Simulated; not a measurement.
# CH2F2 (difluoromethane) at FCI/STO-3G

Aim: the vertical electron affinity of CH2F2 (difluoromethane) at FCI/STO-3G, from 2 runs. 

The results are computed with an electronic-structure code.

44 further runs of the same task are left out: 1 that didn't finish, 43 set aside as unsound or not needed.

**Experimental background.**

Difluoromethane is a near-prolate asymmetric top, and its rotational constants are A = 1.639, B = 0.354 and C = 0.309 cm⁻¹ [4]. Compiled values of the gas-phase electric dipole moment are 1.97 D [8], 1.978 D [9] and 6.54 × 10⁻³⁰ C m [7]; the last is an older value and, once converted, slightly below the other two.

Three ground-state vibrational wavenumbers come from an older compilation: 1508 cm⁻¹ for the CH₂ deformation ν₂, 1079 cm⁻¹ for the C–F stretch ν₃ and 532 cm⁻¹ for the CF₂ deformation ν₄ [12]. The ν₃ value is unusual, since this fundamental is normally placed near 1110 cm⁻¹.

The standard enthalpy of formation of the gas is given as −452.2 kJ/mol [5] and −452.3 kJ/mol [6]. An older compiled value, −106.3 kcal/mol [2], is less negative by about 7 kJ/mol. The atomization enthalpy of 420.1 kcal/mol [2] probably rests on that older value and would then be slightly too low. A static calculation leaves out the zero-point energy, roughly 20 kcal/mol, and so gives a larger atomization energy than the measured enthalpy.

The first ionisation energy is 12.71 eV [10]. Dissociative photoionization to CHF₂⁺ and a hydrogen atom has a 0 K onset of 13.060 ± 0.015 eV [1]. The C 1s binding energy, from X-ray photoelectron spectroscopy of the gas, is 296.4 ± 0.2 eV [3].

In the vacuum-ultraviolet absorption spectrum, the first band is centred on 9.28 eV, a value quoted from earlier work that compared absorption with fluorescence [11]. The second band, recorded with synchrotron radiation on commercial gas at room temperature, is most intense at 10.285 eV, above its apparent onset; it is assigned to a Rydberg state with n = 3, whereas the first band is described as largely valence in character [11]. In a reanalysed earlier spectrum, a peak at 11.732 eV is assigned, with the help of a calculation, to the 3¹B₁ valence state, which accounts for some of the peaks in the third band but not for its whole range [11]. The most intense band of the spectrum, also from earlier data, is about 2 eV wide with a broad maximum near 15.7 eV; it overlaps the band before it and is held to contain both valence and Rydberg states, so the maximum is not the energy of a single transition [11].

Sources

[1] a printed reference work, on dissociative photoionization thermochemistry of fluorinated ethenes
[2] a printed reference work, on atomization energies and formation heats of organic molecules
[3] a printed reference work, on core-level binding energies of small gas molecules
[4] a printed reference work, on rotational constants, vibrational frequencies and rotation barriers of molecules
[5] a printed reference work, on standard thermodynamic properties of carbon compounds
[6] a printed reference work, on standard thermodynamic properties of chemical substances
[7] a printed reference work, on molecular polarisabilities and hyperpolarisabilities of small molecules
[8] a printed reference work, on gas-phase electric dipole moments of small molecules
[9] a printed reference work, on electric dipole moments of small molecules
[10] a printed reference work, on gas-phase proton affinities and ionisation energies
[11] "The valence and Rydberg states of difluoromethane: A combined experimental vacuum ultraviolet spectrum absorption and theoretical study by ab initio configuration interaction and density functional computations" (2023, arXiv:2307.13354)
[12] a printed reference work, on photoelectron spectra of fluoromethanes and halogenated ethane

The runs below aren't set against these values.

**1. The system as given**

CH2F2 has 5 atoms, charge 0, and is taken as a singlet. As SMILES, `FCF`. Geometry: relaxed at PBE0-D4/def2-TZVP.

Bond lengths: F1–C2 1.351 Å, C2–F3 1.351 Å, C2–H4 1.093 Å, C2–H5 1.094 Å. Angles: F1–C2–F3 108.6°, F1–C2–H4 108.8°, F1–C2–H5 108.8°, F3–C2–H4 108.8°, F3–C2–H5 108.8°, H4–C2–H5 113.0°.

**2. A single-point energy at FCI/STO-3G**

The input, job.yaml:

```yaml
crystal:
  periodic: [false, false, false]
  atoms:
    - {symbol: F, position_ang: [-1.073300, 0.191200, 0.698300]}
    - {symbol: C, position_ang: [0.010100, -0.016900, -0.082300]}
    - {symbol: F, position_ang: [1.090500, -0.179200, 0.713200]}
    - {symbol: H, position_ang: [-0.142700, -0.932900, -0.659500]}
    - {symbol: H, position_ang: [0.165300, 0.864200, -0.711100]}
basis:
  gaussian:
    orbitals: STO-3G
correlation:
  method: fci
  frozen_orbitals: {C: 1, F: 1, H: 0}
accuracy: high
```

Run with:

```console
$ dft run job.yaml --threads 1 --pin off --max-ram 2610MiB --events-out events.jsonl --progress --plain --runs-dir runs
```

Log:

```text
Warning: RAYON_NUM_THREADS=1 ignored (pool sized by the plan → 1); use --threads N
Functional definition: HF
  name "HF"
  exchange = exact_x
  correlation = 0
295 factors; integrals over basis functions are off by at most 3.5e-8 eV
mean field evaluation 1: about -6381.1902 eV, gradient 2.9e1 eV
mean field evaluation 2: about -6381.3330 eV, gradient 2.9e1 eV
mean field evaluation 4: about -6384.4467 eV, gradient 1.7e0 eV
mean field evaluation 8: about -6384.4607 eV, gradient 1.9e-4 eV
mean field -6384.46065290 eV, -234.6246014513 hartree, gradient 1.1e-8 eV, S^2 0.000000; 0 other end points of the search recorded, 0 dependent functions left out
3 core orbitals not correlated: weight in the atoms' cores, before any rotation towards them, 1.000 or more for the frozen orbitals, at most 0.000 for the correlated occupied ones
reference -6384.46065290 eV, -234.6246014513 hartree; 10, 10 occupied and 4, 4 virtual orbitals, 295 factors
state -6387.43637965 eV, -234.7339573923 hartree
Total energy: -6387.43637965 eV, -234.7339573923 hartree
```

It took 2.4 s on 1 thread of Arm Neoverse V2, shared host; peak memory 0.14 GiB.

**3. The doublet anion, same level**

The input, input.yaml:

```yaml
crystal:
  periodic: [false, false, false]
  atoms:
    - {symbol: F, position_ang: [-1.073300, 0.191200, 0.698300]}
    - {symbol: C, position_ang: [0.010100, -0.016900, -0.082300]}
    - {symbol: F, position_ang: [1.090500, -0.179200, 0.713200]}
    - {symbol: H, position_ang: [-0.142700, -0.932900, -0.659500]}
    - {symbol: H, position_ang: [0.165300, 0.864200, -0.711100]}
basis:
  gaussian:
    orbitals: STO-3G
magnetization:
  spin_polarized: true
  initial_magnetization: 1
correlation:
  method: fci
  frozen_orbitals: {C: 1, F: 1, H: 0}
total_charge: -1
accuracy: high
```

Run with:

```console
$ dft run input.yaml --threads 1 --pin off --max-ram 2610MiB --events-out events.jsonl --progress --plain --runs-dir runs
```

Log (excerpt; [...] marks lines left out):

```text
Warning: RAYON_NUM_THREADS=1 ignored (pool sized by the plan → 1); use --threads N
[... 2 set-up lines as earlier in the session ...]
[...]
295 factors; integrals over basis functions are off by at most 3.5e-8 eV
[...]
mean field -6369.42913041 eV, -234.0722031883 hartree, gradient 6.4e-8 eV, S^2 0.767839; 4 other end points of the search recorded, 0 dependent functions left out
3 core orbitals not correlated: weight in the atoms' cores, before any rotation towards them, 1.000 or more for the frozen orbitals, at most 0.000 for the correlated occupied ones
reference -6369.27780127 eV, -234.0666419452 hartree; 11, 10 occupied and 3, 4 virtual orbitals, 295 factors
state -6371.80049939 eV, -234.1593493910 hartree
Total energy: -6371.80049939 eV, -234.1593493910 hartree
```

It took 2.4 s on 1 thread of Arm Neoverse V2, shared host; peak memory 0.11 GiB.

**4. Results**

Level: FCI/STO-3G, 3 core orbitals frozen.

```
                                                  quantity          value
                               singlet CH2F2: total energy  -234.73396 Eh
singlet CH2F2: correlation energy (3 core orbitals frozen)     -109.4 mEh
                               doublet anion: total energy  -234.15935 Eh
doublet anion: correlation energy (3 core orbitals frozen)      -92.7 mEh
         vertical electron affinity (to the doublet anion)     -15.636 eV
```

In words: The anion lies 15.64 eV (1509 kJ/mol) above the neutral: the electron isn't bound at this level, and such a value depends on the basis. Without diffuse functions anions come out too high. In a minimal basis such a difference can be off by several eV, whatever the method.
